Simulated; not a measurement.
# One shape, several levels: S2 (SMILES S=S)

We compute a comparison of 6 runs (UB2PLYP/STO-3G, UB3LYP/STO-3G, UBHLYP/STO-3G, UPBE/STO-3G, RPA@PBE/STO-3G, UMP2/STO-3G) of S2. 

The calculation is run with an electronic-structure code.

41 further runs of the same task are left out: 19 that didn't finish, 22 set aside as unsound or not needed.

**What is known from experiment.**

Reference works put the equilibrium bond length of gaseous S₂ at 1.889 Å [7] and, rounded, 1.89 Å [8]. The harmonic stretching constant is 725.68 cm⁻¹ for ³²S₂ [7], with 725.6 cm⁻¹ also tabulated [8]; both are harmonic constants, not observed fundamentals. For dissociation into two sulfur atoms, compilations give 102.6 kcal/mol at 298 K [4], a figure that recurs as the S–S bond energy [5], and a D₀ of 4.38 eV [6]. D₀ is counted from the lowest vibrational level to ground-state atoms. A well depth calculated without spin-orbit coupling should therefore exceed it by about 0.09 eV, half from zero-point energy and half from the spin-orbit splitting of the atoms. The compiled enthalpy of formation of the gas is 30.80 ± 0.2 kcal/mol at 0 K [1] and 31.02 kcal/mol at 298.15 K, the latter relative to rhombic sulfur [2]; a third table has 129.03 kJ/mol [3], which falls between them. These enthalpies involve the solid element as well as the molecule, so the dissociation energy is the more direct comparison for a molecular calculation.

The first ionisation energy is compiled as 9.36 eV [9] and 9.4 eV [8], while a photoelectron value of 9.38 eV is quoted from earlier work [10]. The compiled electron affinity is 1.66 eV [11]. Double ionisation was measured by electron-ion coincidence spectroscopy on an effusive vapour from heated HgS, with ion selection used to exclude mercury contamination [10]. Spectra taken at photon energies of 40.81 and 90 eV were very similar and place vertical double ionisation at 27.3 ± 0.8 eV, leading to the ¹Σg⁺ state formed by removing the two outermost πg electrons [10]. By comparison with calculations, the next two dication states were assigned as 1 ³Σu⁺, a weak shoulder with an energy of 28.8 ± 0.8 eV, and 1 ³Δu, a stronger peak near 30.0 ± 0.8 eV [10]. In the charge-separated channel, which yields S⁺ + S⁺, the most prominent feature lies at 30.9 ± 0.8 eV and was identified as 1 ³Πg [10]. The error ranges of neighbouring dication states overlap.

Sources

[1] a printed reference work, on enthalpies of formation of small gas molecules
[2] a printed reference work, on heats and free energies of formation of compounds
[3] a printed reference work, on thermochemical and exergy tables of inorganic chemicals
[4] a printed reference work, on bond dissociation energies of gaseous molecules
[5] a printed reference work, on lone pairs, electronegativity and diatomic bond energies
[6] a printed reference work, on spectroscopic constants of diatomic molecules
[7] a printed reference work, on spectroscopic constants of diatomic molecules
[8] a printed reference work, on atomic polarizabilities and spectroscopic constants of diatomic molecules
[9] a printed reference work, on ionic radii, ionisation potentials and electron affinities
[10] "An experimental and theoretical characterization of the electronic structure of doubly ionised disulfur" (2022, doi:10.1038/s41598-022-16327-8)
[11] a printed reference work, on molecular dipole moments, polarizabilities and electron affinities

The runs below aren't set against these values.

## Step 1: The structure to begin with

S2 has 2 atoms, charge 0, and is taken as a triplet. As SMILES, `S=S`. The S2–S1 distance was set to 4.723 Å, away from the relaxed value.

## Step 2: A single-point energy at UB2PLYP/STO-3G (run 1)

The input, run.yaml:

```yaml
basis:
  gaussian:
    orbitals: STO-3G
crystal:
  periodic: [false, false, false]
  atoms:
    - symbol: S
      position_ang: [0.000000, 0.000000, -2.833800]
    - symbol: S
      position_ang: [0.000000, 0.000000, 1.889200]
accuracy: high
magnetization:
  spin_polarized: true
  initial_magnetization: 2
hamiltonian:
  xc: {name: B2PLYP}
correlation:
  frozen_orbitals: {S: 5}
```

On the command line:

```sh
$ dft run run.yaml --threads 1 --pin off --max-ram 2610MiB --events-out events.jsonl --progress --plain --runs-dir runs
```

The log of the run:

```text
Warning: RAYON_NUM_THREADS=1 ignored (pool sized by the plan → 1); use --threads N
Functional definition: B2PLYP
  name "B2PLYP"
  parameter a = 0.53
  parameter c = 0.27
  exchange = (1 - a)*b88_x + a*exact_x
  correlation = (1 - c)*lyp_c + c*(mp2_os + mp2_ss)
262 factors; integrals over basis functions are off by at most 2.4e-9 eV
mean field evaluation 1: about -21412.7032 eV, gradient 6.5e-1 eV
mean field evaluation 2: about -21412.7046 eV, gradient 6.5e-1 eV
mean field evaluation 4: about -21412.7061 eV, gradient 1.9e-3 eV
mean field evaluation 8: about -21412.7061 eV, gradient 6.0e-4 eV
mean field evaluation 16: about -21413.3196 eV, gradient 3.8e0 eV
mean field evaluation 32: about -21416.3017 eV, gradient 7.5e-4 eV
mean field evaluation 64: about -21416.3016 eV, gradient 6.4e-6 eV
mean field evaluation 96: about -21416.3016 eV, gradient 1.6e-4 eV
mean field evaluation 128: about -21410.6444 eV, gradient 2.9e0 eV
mean field evaluation 160: about -21416.3016 eV, gradient 1.8e-3 eV
mean field evaluation 192: about -21416.3016 eV, gradient 3.0e-4 eV
mean field evaluation 224: about -21416.3017 eV, gradient 2.7e-4 eV
mean field evaluation 256: about -21416.3014 eV, gradient 1.9e-3 eV
mean field evaluation 288: about -21416.3016 eV, gradient 1.5e-4 eV
mean field evaluation 320: about -21416.3016 eV, gradient 4.5e-6 eV
mean field evaluation 352: about -21416.3016 eV, gradient 9.3e-8 eV
mean field evaluation 384: about -21416.3016 eV, gradient 1.4e-8 eV
mean field -21416.30164404 eV, -787.0345689280 hartree, gradient 9.0e-9 eV, S^2 2.999997; 14 other end points of the search recorded, 0 dependent functions left out
10 core orbitals not correlated: weight in the atoms' cores, before any rotation towards them, 1.000 or more for the frozen orbitals, at most 0.000 for the correlated occupied ones
reference -21416.30166144 eV, -787.0345695674 hartree; 7, 5 occupied and 1, 3 virtual orbitals, 262 factors
second order -0.04717225 eV of doubles, -0.00000000 eV of singles
Total energy: -21416.31439795 eV, -787.0350376254 hartree
```

It took 61 s on 1 thread of Arm Neoverse V2, shared host; peak memory 0.11 GiB.

## Step 3: The energy at UB3LYP/STO-3G (run 2)

The input, run.yaml:

```yaml
crystal:
  periodic: [false, false, false]
  atoms:
    - {symbol: S, position_ang: [0.000000, 0.000000, -2.833800]}
    - {symbol: S, position_ang: [0.000000, 0.000000, 1.889200]}
basis:
  gaussian: {orbitals: STO-3G}
magnetization: {spin_polarized: true, initial_magnetization: 2}
hamiltonian: {xc: {name: B3LYP}}
accuracy: high
```

On the command line:

```sh
$ dft run run.yaml --threads 1 --pin off --max-ram 2610MiB --events-out events.jsonl --progress --plain --runs-dir runs
```

The log of the run:

```text
Warning: RAYON_NUM_THREADS=1 ignored (pool sized by the plan → 1); use --threads N
Functional definition: B3LYP
  name "B3LYP"
  parameter a0 = 0.2
  parameter ax = 0.72
  parameter ac = 0.81
  exchange = (1 - a0 - ax)*slater_x + ax*b88_x + a0*exact_x
  correlation = (1 - ac)*vwn_rpa_c + ac*lyp_c
262 factors; integrals over basis functions are off by at most 2.4e-9 eV
mean field evaluation 1: about -21421.3165 eV, gradient 1.5e-1 eV
mean field evaluation 2: about -21423.0381 eV, gradient 2.6e-1 eV
mean field evaluation 4: about -21423.0382 eV, gradient 2.9e-2 eV
mean field evaluation 8: about -21423.0387 eV, gradient 3.8e-5 eV
mean field evaluation 16: about -21424.0036 eV, gradient 1.3e0 eV
mean field evaluation 32: about -21424.2140 eV, gradient 1.1e-3 eV
mean field evaluation 64: about -21422.2606 eV, gradient 2.8e-7 eV
mean field evaluation 96: about -21424.2140 eV, gradient 1.8e-2 eV
mean field evaluation 128: about -21423.0386 eV, gradient 2.6e-1 eV
mean field evaluation 160: about -21423.0388 eV, gradient 1.1e-1 eV
mean field evaluation 192: about -21424.2139 eV, gradient 1.5e-5 eV
mean field evaluation 224: about -21424.2139 eV, gradient 3.9e-6 eV
mean field evaluation 256: about -21424.2139 eV, gradient 1.1e-2 eV
mean field evaluation 288: about -21424.2053 eV, gradient 4.7e-3 eV
mean field evaluation 320: about -21424.2057 eV, gradient 3.9e-3 eV
mean field evaluation 352: about -21421.5511 eV, gradient 9.1e-1 eV
mean field evaluation 384: about -21424.2116 eV, gradient 3.0e-2 eV
mean field evaluation 416: about -21424.2140 eV, gradient 6.0e-4 eV
mean field evaluation 448: about -21424.2139 eV, gradient 8.6e-4 eV
mean field -21424.21407269 eV, -787.3253453175 hartree, gradient 4.8e-8 eV, S^2 2.999999; 32 other end points of the search recorded, 0 dependent functions left out
reference -21424.21409967 eV, -787.3253463091 hartree; 17, 15 occupied and 1, 3 virtual orbitals, 262 factors
Total energy: -21424.21409967 eV, -787.3253463091 hartree
```

It took 53 s on 1 thread of Arm Neoverse V2, shared host; peak memory 0.11 GiB.

Runs 3 to 5 aren't shown in full; the table further down has their settings and results.

## Step 4: The energy at UMP2/STO-3G (run 6)

The input, input.yaml:

```yaml
crystal:
  periodic: [false, false, false]
  atoms:
    - symbol: S
      position_ang: [0.000000, 0.000000, -2.833800]
    - symbol: S
      position_ang: [0.000000, 0.000000, 1.889200]
basis:
  gaussian: {orbitals: STO-3G}
magnetization: {spin_polarized: true, initial_magnetization: 2}
correlation: {method: mp2, frozen_orbitals: {S: 5}}
accuracy: high
```

On the command line:

```sh
$ dft run input.yaml --threads 1 --pin off --max-ram 2610MiB --events-out events.jsonl --progress --plain --runs-dir runs
```

The log of the run:

```text
Warning: RAYON_NUM_THREADS=1 ignored (pool sized by the plan → 1); use --threads N
Functional definition: HF
  name "HF"
  exchange = exact_x
  correlation = 0
262 factors; integrals over basis functions are off by at most 2.4e-9 eV
mean field evaluation 1: about -21388.3518 eV, gradient 1.2e0 eV
mean field evaluation 2: about -21388.3546 eV, gradient 1.2e0 eV
mean field evaluation 4: about -21388.3600 eV, gradient 1.1e-4 eV
mean field evaluation 8: about -21388.3600 eV, gradient 1.0e-6 eV
mean field evaluation 16: about -21389.3785 eV, gradient 6.4e0 eV
mean field evaluation 32: about -21394.3543 eV, gradient 4.0e-4 eV
mean field evaluation 64: about -21394.3542 eV, gradient 1.3e-3 eV
mean field evaluation 96: about -21394.3543 eV, gradient 4.0e-4 eV
mean field evaluation 128: about -21352.5907 eV, gradient 6.2e0 eV
mean field evaluation 160: about -21389.1826 eV, gradient 4.2e-3 eV
mean field evaluation 192: about -21389.1835 eV, gradient 1.9e-8 eV
mean field evaluation 224: about -21394.3543 eV, gradient 4.9e-4 eV
mean field evaluation 256: about -21394.3529 eV, gradient 1.5e-2 eV
mean field evaluation 288: about -21394.3541 eV, gradient 1.0e-2 eV
mean field evaluation 320: about -21394.3543 eV, gradient 1.2e-5 eV
mean field evaluation 352: about -21389.1793 eV, gradient 4.0e-3 eV
mean field evaluation 384: about -21384.6027 eV, gradient 6.4e0 eV
mean field evaluation 416: about -21394.3543 eV, gradient 1.6e-4 eV
mean field -21394.35430654 eV, -786.2280191511 hartree, gradient 4.0e-9 eV, S^2 2.999995; 23 other end points of the search recorded, 0 dependent functions left out
10 core orbitals not correlated: weight in the atoms' cores, before any rotation towards them, 1.000 or more for the frozen orbitals, at most 0.000 for the correlated occupied ones
reference -21394.35430654 eV, -786.2280191511 hartree; 7, 5 occupied and 1, 3 virtual orbitals, 262 factors
second order -0.02734116 eV of doubles, -0.00000000 eV of singles
Total energy: -21394.38164770 eV, -786.2290239203 hartree
```

Wall time 1.6 s (1 thread of Arm Neoverse V2, shared host).

## Step 5: All runs side by side

```
run           level  frozen core orbitals  energy (Eh)   ⟨S²⟩  wall time
  1  UB2PLYP/STO-3G                    10  -787.035038  3.000       61 s
  2   UB3LYP/STO-3G                     –  -787.325346  3.000       53 s
  3   UBHLYP/STO-3G                     –  -787.371743  3.000       44 s
  4     UPBE/STO-3G                     –  -786.937783  3.000       23 s
  5  RPA@PBE/STO-3G                    10  -786.297187  3.000       32 s
  6     UMP2/STO-3G                    10  -786.229024  3.000      1.6 s
```

## Step 6: What came out

| quantity | value |
| --- | --- |
| run 6: total energy | -786.22902 Eh |
| run 6: correlation energy (10 core orbitals frozen) | -1.0 mEh |
| run 6: ⟨S²⟩ of the reference determinant | 3.000 |

Totals of different functionals can't be ranked against each other. In runs 1, 2, 3, 4, 5, 6 the basis is minimal, so the values are rough. Spin contamination of the reference: run 2 ⟨S²⟩ = 3.00, run 4 ⟨S²⟩ = 3.00, run 5 ⟨S²⟩ = 3.00, run 1 ⟨S²⟩ = 3.00, run 6 ⟨S²⟩ = 3.00, run 3 ⟨S²⟩ = 3.00. Where it is this large, the reference is a mixture of spin states, and values that rest on it are in doubt. All runs together took 3.6 min, the longest 61 s.
